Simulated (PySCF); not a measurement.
# NO2 (SMILES [O]N=O) at UPBE/STO-3G

What is the vertical doublet–quartet gap of NO2 at UPBE/STO-3G? 

The calculation is run with PySCF 2.14.0.

19 further runs of the same task are left out: 11 that didn't finish, 8 set aside as unsound or not needed.

**Experimental background.**

Nitrogen dioxide is a bent molecule. In the gas phase, a compiled structure gives an N–O bond length of 1.188 ± 0.005 Å and an O–N–O angle of 134.10 ± 0.25° [4].

Its compiled enthalpy of formation from the elements, for the ideal gas at 0 K, is 8.59 ± 0.2 kcal/mol [1]. At 298 K, reference works give 34.23 ± 0.5 kJ/mol [2] and 7.93 kcal/mol [3]. The second of these is about 33 kJ/mol, so the two differ by roughly 1 kJ/mol, more than the uncertainty attached to the first. The molar heat capacity of the gas at constant volume is listed as 6.9 cal/(mol K) at room temperature [8].

The first adiabatic ionisation energy is 9.586 ± 0.002 eV [6] and the electron affinity 2.273 eV [7], both compiled values. The gas-phase proton affinity is tabulated as 591.0 kJ/mol [5]. For the oxygen 1s level, a compilation of gas-phase photoelectron data gives a binding energy of 541.3 eV [11].

The permanent electric dipole moment is listed as 0.316 × 10⁻¹⁸ esu cm, and the mean polarisability volume as 30.2 × 10⁻²⁵ cm³ [9].

In the near infrared, the ν₁+3ν₃ combination band of the main isotopologue, ¹⁶O¹⁴N¹⁶O, is centred at 5984.7 cm⁻¹, a value quoted from earlier work [10]. The same band of ¹⁸O¹⁴N¹⁸O was first observed at 5854 cm⁻¹, with a Fourier-transform spectrometer coupled to an optical cavity that lengthens the absorption path [10]. That measurement was made at room temperature on a gas mixture at a total pressure of 8.2 mbar, prepared by oxygen exchange between NO₂ and H₂¹⁸O [10]. Replacing both oxygen atoms thus lowers the band centre by about 131 cm⁻¹. Because of anharmonicity, both centres lie below the corresponding sums of harmonic wavenumbers.

Sources

[1] a printed reference work, on enthalpies of formation of small gas molecules
[2] a printed reference work, on thermodynamic properties of minerals and nitrogen compounds
[3] a printed reference work, on thermochemical properties of nickel, niobium and nitrogen compounds
[4] a printed reference work, on bond lengths and angles of inorganic molecules
[5] a printed reference work, on gas-phase proton affinities and ionisation energies
[6] a printed reference work, on ionisation energies of gas-phase atoms and small molecules
[7] a printed reference work, on electron affinities and ionization of atoms and molecules
[8] a printed reference work, on kinetic theory and specific heats of gases
[9] a printed reference work, on physical properties of adsorbate gases and vapors
[10] "Experimental observation of the ν1+3ν3 combination bands of 16O14N18O and 18O14N18O in the near infrared spectral region" (2024, doi:10.1016/j.heliyon.2024.e24853)
[11] a printed reference work, on core-level binding energies from photoelectron spectroscopy

The runs below aren't set against these values.

## 1. Starting point

The species is NO2 (3 atoms), meant as a doublet with charge 0. As SMILES, `[O]N=O`. The coordinates come from a GFN2-xTB relaxation.

Bond lengths: O1–N2 1.181 Å, N2–O3 1.181 Å. Angles: O1–N2–O3 137.9°.

## 2. A single-point energy at UPBE/STO-3G

Contents of input.xyz:

```xyz
3
NO2
O      0.201690    -1.092400    -0.004860
N     -0.247880    -0.008390    -0.136210
O      0.046180     1.100790     0.141070
```

Contents of calc.py:

```python
from pyscf import gto, dft

molecule = gto.Mole()
molecule.atom = 'input.xyz'
molecule.max_memory = 1860
molecule.spin = 1
molecule.verbose = 3
molecule.basis = 'sto-3g'
molecule.build()

myscf = dft.UKS(molecule, xc='pbe')
myscf.grids.level = 5
myscf.conv_tol = 1e-10
myscf.kernel()
if not myscf.converged:
    myscf = myscf.newton().run(myscf.mo_coeff, myscf.mo_occ)

e_tot = myscf.e_tot
print(f'total energy: {e_tot:.8f} hartree')
```

Launch:

```bash
$ OMP_NUM_THREADS=1 python calc.py
```

The program printed:

```text
WARN: HOMO -0.122266052590243 >= LUMO -0.122266052590242

converged SCF energy = -202.058472702192  <S^2> = 0.75050616  2S+1 = 2.0005061
total energy: -202.05847270 hartree
```

Wall time 2.7 s (1 thread of Arm Neoverse V1, shared host); peak memory 0.18 GiB.

## 3. The quartet at the same level

Contents of input.py:

```python
from pyscf import gto, dft

mol = gto.M(
    atom='''
O      0.381139    -2.064337    -0.009184
N     -0.468425    -0.015855    -0.257400
O      0.087268     2.080192     0.266584
''',
    spin=3,
    basis='sto-3g',
    unit='bohr',
    max_memory=1860,
    verbose=4,
)

ks = dft.UKS(mol, xc='pbe')
ks.grids.level = 5
ks.conv_tol = 1e-10
ks.kernel()
if not ks.converged:
    ks = ks.newton().run(ks.mo_coeff, ks.mo_occ)

etot = ks.e_tot
print(f'total energy: {etot:.8f} hartree')
```

Launch:

```bash
$ OMP_NUM_THREADS=1 python input.py
```

The program printed:

```text
PySCF version 2.14.0

[INPUT] num. atoms = 3
[INPUT] num. electrons = 23
[INPUT] charge = 0
[INPUT] spin (= nelec alpha-beta = 2S) = 3
[INPUT] symmetry False subgroup None
[INPUT] Mole.unit = bohr
[INPUT] Symbol           X                Y                Z      unit          X                Y                Z       unit  Magmom
[INPUT]  1 O      0.201690072993  -1.092400096059  -0.004859963505 AA    0.381139000000  -2.064337000000  -0.009184000000 Bohr   0.0
[INPUT]  2 N     -0.247879835025  -0.008390104679  -0.136210214091 AA   -0.468425000000  -0.015855000000  -0.257400000000 Bohr   0.0
[INPUT]  3 O      0.046180236843   1.100790200738   0.141070177596 AA    0.087268000000   2.080192000000   0.266584000000 Bohr   0.0

nuclear repulsion = 65.5669911031566
number of shells = 9
number of NR pGTOs = 45
number of NR cGTOs = 15
basis = sto-3g
ecp = {}

******** <class 'pyscf.dft.uks.UKS'> ********
method = UKS
initial guess = minao
damping factor = 0
level_shift factor = 0
DIIS = <class 'pyscf.scf.diis.CDIIS'>
diis_start_cycle = 1
diis_space = 8
diis_damp = 0
SCF conv_tol = 1e-10
SCF conv_tol_grad = None
SCF max_cycles = 50
direct_scf = True
direct_scf_tol = 1e-13
number electrons alpha = 13  beta = 10
XC library pyscf.dft.libxc version 7.0.0
    S. Lehtola, C. Steigemann, M. J.T. Oliveira, and M. A.L. Marques.,  SoftwareX 7, 1–5 (2018)
XC functionals = pbe
    J. P. Perdew, K. Burke, and M. Ernzerhof.,  Phys. Rev. Lett. 77, 3865 (1996)
    J. P. Perdew, K. Burke, and M. Ernzerhof.,  Phys. Rev. Lett. 78, 1396 (1997)
    J. P. Perdew, K. Burke, and M. Ernzerhof.,  Phys. Rev. Lett. 77, 3865 (1996)
    J. P. Perdew, K. Burke, and M. Ernzerhof.,  Phys. Rev. Lett. 78, 1396 (1997)
radial grids:
    Treutler-Ahlrichs [JCP 102, 346 (1995); DOI:10.1063/1.469408] (M4) radial grids

becke partition: Becke, JCP 88, 2547 (1988); DOI:10.1063/1.454033
pruning grids: <function nwchem_prune>
grids dens level: 5
symmetrized grids: False
atomic radii adjust function: <function treutler_atomic_radii_adjust>
small_rho_cutoff = 0
Set gradient conv threshold to 1e-05
tot grids = 128072
init E= -202.864006052374
[... the frontier-level lines of each cycle are left out ...]


cycle= 1 E= -201.849192706606  delta_E= 1.01  |g|= 0.233  |ddm|= 2.32


cycle= 2 E= -201.821074599517  delta_E= 0.0281  |g|= 0.329  |ddm|= 0.735


cycle= 3 E= -201.883438120235  delta_E= -0.0624  |g|= 0.0148  |ddm|= 0.417


cycle= 4 E= -201.8836005709  delta_E= -0.000162  |g|= 0.00176  |ddm|= 0.0256


cycle= 5 E= -201.883599902522  delta_E= 6.68e-07  |g|= 0.00211  |ddm|= 0.00491


cycle= 6 E= -201.883602906373  delta_E= -3e-06  |g|= 0.000494  |ddm|= 0.00332


cycle= 7 E= -201.883603082445  delta_E= -1.76e-07  |g|= 1.49e-05  |ddm|= 0.000701


cycle= 8 E= -201.883603082676  delta_E= -2.31e-10  |g|= 3.25e-06  |ddm|= 3.85e-05


cycle= 9 E= -201.883603082683  delta_E= -7.45e-12  |g|= 1.4e-07  |ddm|= 6.98e-06


Extra cycle  E= -201.883603082683  delta_E=    0  |g|= 1.03e-07  |ddm|= 4.84e-06
converged SCF energy = -201.883603082683  <S^2> = 3.7507404  2S+1 = 4.0003702
total energy: -201.88360308 hartree
```

Run time: 2.6 s. Hardware: 1 thread of Arm Neoverse V1, shared host; peak memory 0.18 GiB.

## 4. Outcome

Level: UPBE/STO-3G.

```
                                        quantity          value
                           doublet: total energy  -202.05847 Eh
                          doublet: dipole moment         0.16 D
     doublet: HOMO energy (highest over α and β)       -1.92 eV
      doublet: LUMO energy (lowest over α and β)       -0.46 eV
                                   doublet: ⟨S²⟩          0.751
                           quartet: total energy  -201.88360 Eh
                          quartet: dipole moment         0.33 D
     quartet: HOMO energy (highest over α and β)        0.44 eV
                                   quartet: ⟨S²⟩          3.751
vertical energy of the quartet above the doublet       4.758 eV
```

In words: At this shape the quartet lies 4.76 eV (459 kJ/mol) above the doublet. In a minimal basis such a difference can be off by several eV, whatever the method.
